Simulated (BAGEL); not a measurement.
**One shape, several levels: CO (carbon monoxide)**

Wanted: a comparison of 6 runs (HF/STO-3G, HF/3-21G, HF/def2-SVP, CASCI(10,8)/cc-pVDZ, CASCI(10,8)/6-31+G*, RI-MP2/aug-cc-pVDZ) of CO (carbon monoxide). 

The results are computed with BAGEL 1.2.2.

6 further runs of the same task are left out: 6 set aside as unsound or not needed.

**What is known from experiment.**

The most precise values are for electronically excited states of the gas, and each belongs to one isotopologue and one vibrational level. Term energies are counted from the lowest rovibrational level of $X\,^1\Sigma^+$.

For $^{13}\mathrm{C}^{17}\mathrm{O}$, Fourier-transform emission and vacuum-ultraviolet absorption spectra place the $v=0$ levels of $A\,^1\Pi$, $B\,^1\Sigma^+$ and $C\,^1\Sigma^+$ at $64757.7221 \pm 0.0010$, $86917.1236 \pm 0.0014$ and $91918.9416 \pm 0.0017\ \mathrm{cm^{-1}}$, the errors being one standard deviation of the fit only [3]. The absolute accuracy of the $B$ and $C$ energies is no better than $0.04\ \mathrm{cm^{-1}}$. The energy of $A\,^1\Pi$ between potential minima lies roughly $300\ \mathrm{cm^{-1}}$ above its $v=0$ term value, because the zero-point energy falls on excitation.

For $^{12}\mathrm{C}^{16}\mathrm{O}$, absorption and laser data give $A\,^1\Pi$ levels at $67675.9408 \pm 0.0006$ ($v=2$), $69088.368 \pm 0.018$ ($v=3$) and $70465.956 \pm 0.007\ \mathrm{cm^{-1}}$ ($v=4$) [6]. The successive spacings, $1412.43$ and $1377.59\ \mathrm{cm^{-1}}$, test an anharmonic potential curve rather than a harmonic frequency.

All these $A\,^1\Pi$ energies are deperturbed: the mixing with neighbouring states has been removed in a fit. They therefore compare with a calculation of the uncoupled state, not directly with observed lines. The mixing matters, since $I\,^1\Sigma^-$ ($v=3$) lies at $67696.79 \pm 0.03\ \mathrm{cm^{-1}}$ [6], only $21\ \mathrm{cm^{-1}}$ above $A\,^1\Pi$ ($v=2$).

The rotational constants of $^{13}\mathrm{C}^{17}\mathrm{O}$ include $1.493035 \pm 0.000018$ and $1.472586 \pm 0.000016\ \mathrm{cm^{-1}}$ for deperturbed $A\,^1\Pi$ with $v=0$ and $1$, and $1.8132349 \pm 0.0000093$ and $1.8095821 \pm 0.0000082\ \mathrm{cm^{-1}}$ for the $v=0$ levels of $B\,^1\Sigma^+$ and $C\,^1\Sigma^+$ [3]. They are to be compared with calculated $B_v$, using the masses of this isotopologue, and not with $B_e$.

For $d\,^3\Delta$ ($v=4$) in $^{12}\mathrm{C}^{16}\mathrm{O}$, absorption by gas at 900 K gives a spin-orbit constant of $-16.52 \pm 0.01\ \mathrm{cm^{-1}}$ and a spin-spin constant of $1.15 \pm 0.03\ \mathrm{cm^{-1}}$, from a fit that held the $A\,^1\Pi$ term energies and rotational constants at earlier values [1]. Both are effective parameters of that fit.

Higher up, laser photodissociation of $^{13}\mathrm{C}^{16}\mathrm{O}$ in a supersonic beam gives a band head at $107201.3 \pm 1.5\ \mathrm{cm^{-1}}$ for the $(5p\sigma)\,^1\Sigma^+$ state and an $R(0)$ line at $107291.4 \pm 1.5\ \mathrm{cm^{-1}}$ for $(5p\pi)\,^1\Pi$, both with $v'=0$ [5]. Neither is a vertical excitation energy.

The thermochemical values come from reference works and serve as general checks. At 298 K they are a formation enthalpy of $-110.54\ \mathrm{kJ/mol}$ [2], a combustion enthalpy of $-283.0\ \mathrm{kJ}$ per mole of CO [8] and a dissociation enthalpy of $256.9\ \mathrm{kcal/mol}$ [4], which is not a well depth. The standard entropy is $197.6\ \mathrm{J/(mol\,K)}$ [7].

The stretching band at $2090\ \mathrm{cm^{-1}}$ belongs to $\mathrm{C}^{18}\mathrm{O}$ formed in an electron-irradiated $^{13}\mathrm{C}^{18}\mathrm{O}{:}\mathrm{CS_2}$ ice at 7 K [9]. It is an anharmonic fundamental of a molecule in a solid, and so only an approximate guide to the free one.

Sources

[1] "VUV-synchrotron absorption studies of N$_2$ and CO at 900 K" (2015, arXiv:1501.03195)
[2] a printed reference work, on heat capacity and heats of formation for combustion
[3] "Fourier-transform spectroscopy of $^{13}$C$^{17}$O and deperturbation analysis of the A$^1\Pi$ ($\nu$ = 0 - 3) levels" (2022, arXiv:2204.11466)
[4] a printed reference work, on bond dissociation energies of gaseous molecules
[5] "Strong and selective isotope effect in the vacuum ultraviolet photodissociation branching ratios of carbon monoxide" (2019, doi:10.1038/s41467-019-11086-z)
[6] "Spectroscopy and perturbation analysis of the CO A$^1\Pi-$X$^1\Sigma^+$ (2,0), (3,0) and (4,0) bands" (2015, arXiv:1510.02509)
[7] a printed reference work, on thermochemical and physical properties of inorganic compounds
[8] a printed reference work, on standard thermochemical data of inorganic and organic substances
[9] "Ice origins of OCS and chemistry of CS2-bearing ice mantles" (2024, arXiv:2410.07736)

This is context; the session makes no direct comparison.

## 1. Starting point

The species is CO (2 atoms), meant as a singlet with charge 0. As SMILES, `[C-]#[O+]`. The shape is that of a PBE0-D4/def2-TZVP optimisation.

Bond lengths: C1–O2 1.123 Å.

## 2. The energy at HF/STO-3G (run 1)

job.json

```json
{ "bagel" : [

{
  "title" : "molecule",
  "basis" : "sto-3g",
  "df_basis" : "qzvpp-jkfit",
  "angstrom" : false,
  "geometry" : [
    { "atom" : "C", "xyz" : [     0.90687957,    -0.29309652,     0.46714030 ] },
    { "atom" : "O", "xyz" : [    -0.90687957,     0.29309652,    -0.46714030 ] }
  ]
},

{
  "title" : "hf",
  "df" : false
},

{
  "title" : "print",
  "file" : "orbitals.molden",
  "orbitals" : true
}

]}
```

Started as:

```sh
$ BAGEL_NUM_THREADS=1 BAGEL job.json > job.out
```

Log:

```text
* using 1 threads per process

  ===============================================================
  ===============================================================

  *** Geometry ***

  { "atom" : "C", "xyz" : [      0.906880,     -0.293097,      0.467140 ] },
  { "atom" : "O", "xyz" : [     -0.906880,      0.293097,     -0.467140 ] },

  Number of auxiliary basis functions:      152

  Since a DF basis is specified, we compute 2- and 3-index integrals:
    o Being stored without compression. Storage requirement is 0.000 GB

  Number of basis functions:       10
  Number of electrons      :       14

    * METHOD: MOLECULE                             0.02

  *** RHF ***

  === Nuclear Repulsion ===
    22.6117832450

      * DIIS with orbital gradients will be used.

  === RHF iteration (sto-3g) ===
      0       -111.14540477          0.05555545           0.00
      1       -111.20882999          0.02612257           0.00
      2       -111.22233087          0.00879738           0.00
      3       -111.22397301          0.00062868           0.00
      4       -111.22400285          0.00019599           0.00
      5       -111.22400501          0.00000587           0.00
      6       -111.22400502          0.00000048           0.00
      7       -111.22400502          0.00000004           0.00
      8       -111.22400502          0.00000000           0.00
    * SCF iteration converged.

    * Permanent dipole moment:
           (    0.060627,    -0.019594,     0.031229) a.u.

    * METHOD: HF                                   0.05

    * METHOD: PRINT                                0.00

  ===============================================================
```

Run time: 0.3 s. Hardware: 1 thread of Intel Xeon Platinum 8259CL at 2.50GHz (Skylake/Cascade Lake), shared host.

## 3. The energy at HF/3-21G (run 2)

input.json

```json
{ "bagel": [

{
  "title": "molecule",
  "basis": "3-21g",
  "df_basis": "qzvpp-jkfit",
  "angstrom": true,
  "geometry": [
    { "atom": "C", "xyz": [    0.479900,   -0.155100,    0.247200 ] },
    { "atom": "O", "xyz": [   -0.479900,    0.155100,   -0.247200 ] }
  ]
},
{
  "title": "hf",
  "df": false
},
{
  "title": "print",
  "file": "orbitals.molden",
  "orbitals": true
}

]}
```

Started as:

```sh
$ BAGEL_NUM_THREADS=1 BAGEL input.json > input.out
```

Log:

```text
* using 1 threads per process

  ===============================================================
  ===============================================================

  *** Geometry ***

  { "atom" : "C", "xyz" : [      0.906880,     -0.293097,      0.467140 ] },
  { "atom" : "O", "xyz" : [     -0.906880,      0.293097,     -0.467140 ] },

  Number of auxiliary basis functions:      152

  Since a DF basis is specified, we compute 2- and 3-index integrals:
    o Being stored without compression. Storage requirement is 0.000 GB

  Number of basis functions:       18
  Number of electrons      :       14

    * METHOD: MOLECULE                             0.03

  *** RHF ***

  === Nuclear Repulsion ===
    22.6117832932

      * DIIS with orbital gradients will be used.

  === RHF iteration (3-21g) ===
      0       -111.75990887          0.06276485           0.00
      1       -112.06720414          0.02963647           0.00
      2       -112.08898031          0.01169045           0.00
      3       -112.09306294          0.00183508           0.00
      4       -112.09321207          0.00033628           0.00
      5       -112.09321915          0.00008874           0.00
      6       -112.09321956          0.00001109           0.00
      7       -112.09321957          0.00000222           0.00
      8       -112.09321957          0.00000041           0.00
      9       -112.09321957          0.00000014           0.00
     10       -112.09321957          0.00000002           0.00
     11       -112.09321957          0.00000001           0.00
    * SCF iteration converged.

    * Permanent dipole moment:
           (   -0.125764,     0.040646,    -0.064782) a.u.

    * METHOD: HF                                   0.06

    * METHOD: PRINT                                0.00

  ===============================================================
```

It took 0.34 s on 1 thread of Intel Xeon Platinum 8259CL at 2.50GHz (Skylake/Cascade Lake), shared host.

Run 3 isn't shown in full; the table further down has it.

## 4. The energy at CASCI(10,8)/cc-pVDZ (DCG, density fitting with tzvpp-jkfit, Cartesian functions) (run 4)

input.json

```json
{ "bagel": [

{
  "title": "molecule",
  "basis": "cc-pvdz.json",
  "df_basis": "tzvpp-jkfit",
  "angstrom": true,
  "cartesian": true,
  "finite_nucleus": true,
  "geometry": [
    { "atom": "C", "xyz": [       0.479900,      -0.155100,       0.247200 ] },
    { "atom": "O", "xyz": [      -0.479900,       0.155100,      -0.247200 ] }
  ]
},

{
  "title": "hf"
},

{
  "title": "dhf",
  "gaunt": true,
  "breit": false
},

{
  "title": "zfci",
  "state": [2, 0, 1],
  "ncore": 2,
  "norb": 8,
  "gaunt": true,
  "breit": false
}

]}
```

The basis set cc-pVDZ is read from a file made from the Basis Set Exchange's data (not shown).

Started as:

```sh
$ BAGEL_NUM_THREADS=1 BAGEL input.json > input.out
```

Log:

```text
* using 1 threads per process

  ===============================================================
  ===============================================================

  Cartesian basis functions are used
  *** Geometry ***

  { "atom" : "C", "xyz" : [      0.906880,     -0.293097,      0.467140 ] },
  { "atom" : "O", "xyz" : [     -0.906880,      0.293097,     -0.467140 ] },

  Number of auxiliary basis functions:      182

[... 151 lines left out ...]
                 * error                                       0.00
[... 325 lines left out ...]
                 * error                                       0.00
[... 347 lines left out ...]
                 * error                                       0.00
[... 343 lines left out ...]
                 * error                                       0.00
[... 11 lines left out ...]
                 * error                                       0.00
[... 10 lines left out ...]
                 * error                                       0.00
[... 10 lines left out ...]
                 * error                                       0.00
[... 10 lines left out ...]
                 * error                                       0.00
[... 10 lines left out ...]
                 * error                                       0.00
[... 10 lines left out ...]
                 * error                                       0.00
[... 89 lines left out ...]
     * ci vector, state   2
[... 4 lines left out ...]
     * ci vector, state   3
       2222a.a.  (0.3861097203,0.0245172525)
       2222aa..  (0.3197755760,0.2038526903)
       22a2a2..  (0.0496685836,0.0077527951)

     * ci vector, state   4
       2222a.a.  (-0.3433295018,0.0631377278)
       2222aa..  (-0.2089779239,0.0831881976)

     * ci vector, state   0

     * ci vector, state   1

     * ci vector, state   2

     * ci vector, state   3

     * ci vector, state   4

     * ci vector, state   0

     * ci vector, state   1

     * ci vector, state   2

     * ci vector, state   3

     * ci vector, state   4

    * METHOD: ZFCI                                79.93

  ===============================================================
```

Run time: 85 s. Hardware: 1 thread of Intel Xeon Platinum 8259CL at 2.50GHz (Skylake/Cascade Lake), shared host.

Run 5 isn't shown in full; the table further down has it.

## 5. Energy and gradient at RI-MP2/aug-cc-pVDZ (density fitting with qzvpp-jkfit, cc-pv5z-ri for correlation) (run 6)

job.json

```json
{ "bagel": [

{
  "title": "molecule",
  "basis": "aug-cc-pvdz.json",
  "df_basis": "qzvpp-jkfit",
  "angstrom": false,
  "geometry": [
    { "atom": "C", "xyz": [  0.90687957, -0.29309652,  0.46714030 ] },
    { "atom": "O", "xyz": [ -0.90687957,  0.29309652, -0.46714030 ] }
  ]
},
{
  "title": "force",
  "method": [
    { "title": "mp2", "ncore": 2, "aux_basis": "cc-pv5z-ri" }
  ]
}

]}
```

The basis set aug-cc-pVDZ is read from a file made from the Basis Set Exchange's data (not shown).

Started as:

```sh
$ BAGEL_NUM_THREADS=1 BAGEL job.json > job.out
```

Log:

```text
* using 1 threads per process

  ===============================================================
  ===============================================================

  *** Geometry ***

  { "atom" : "C", "xyz" : [      0.906880,     -0.293097,      0.467140 ] },
  { "atom" : "O", "xyz" : [     -0.906880,      0.293097,     -0.467140 ] },

  Number of auxiliary basis functions:      152

  Since a DF basis is specified, we compute 2- and 3-index integrals:
    o Being stored without compression. Storage requirement is 0.003 GB

[... 20 lines left out ...]
    * SCF iteration converged.
[... 1 line left out ...]
    * Permanent dipole moment:
[... 13 lines left out ...]
      MP2 correlation energy:   -0.2983487515
[... 1 line left out ...]
    * Permanent dipole moment: MP2 unrelaxed
[... 2 lines left out ...]
  === Z-vector iteration ===

      0     0.00118500143734           0.00
      1     0.00028690858389           0.00
      2     0.00007155149580           0.00
[... 4 lines of this table left out ...]
      7     0.00000000482750           0.00

    * Permanent dipole moment: MP2 relaxed
           (    0.103629,    -0.033492,     0.053380) a.u.

  * Nuclear energy gradient

    o Atom   0
        x         -0.0533155048
        y          0.0172311621
        z         -0.0274632065
    o Atom   1
        x          0.0533155048
        y         -0.0172311621
        z          0.0274632065

    * METHOD: FORCE                                0.78

  ===============================================================
```

It took 1.1 s on 1 thread of Intel Xeon Platinum 8259CL at 2.50GHz (Skylake/Cascade Lake), shared host.

## 6. All runs side by side

```tsv
run	level	integral approximation	Cartesian functions	energy (Eh)	dipole moment (D)	wall time
1	HF/STO-3G	none	no	-111.224005	0.18	0.3 s
2	HF/3-21G	none	no	-112.093220	0.37	0.34 s
3	HF/def2-SVP	none	no	-112.646415	0.20	0.48 s
4	CASCI(10,8)/cc-pVDZ (DCG, density fitting with tzvpp-jkfit, Cartesian functions)	tzvpp-jkfit	yes	-112.867324	–	85 s
5	CASCI(10,8)/6-31+G* (DC, density fitting with svp-jkfit, spherical functions)	svp-jkfit	no	-112.816349	–	32 s
6	RI-MP2/aug-cc-pVDZ (density fitting with qzvpp-jkfit, cc-pv5z-ri for correlation)	qzvpp-jkfit	no	-113.053324	0.31	1.1 s
```

## 7. Summary of results

```
                                                      quantity          value
                                           run 6: total energy  -113.05332 Eh
run 6: dipole moment (of the density that the program reports)         0.31 D
            run 6: correlation energy (2 core orbitals frozen)     -298.3 mEh
                               run 6: largest force on an atom     3.209 eV/Å
```

**Reading.** Over runs 1, 2, 3, 6 the dipole moment (its size) runs from 0.18 D (HF/STO-3G) to 0.37 D (HF/3-21G). The two dipoles point in opposite directions. Over runs 1, 2, 3 the HOMO–LUMO gap runs from 19.04 eV (HF/def2-SVP) to 20.74 eV (HF/STO-3G). In run 1 the basis is minimal, so the values are rough. All runs together took 2 min, the longest 85 s.
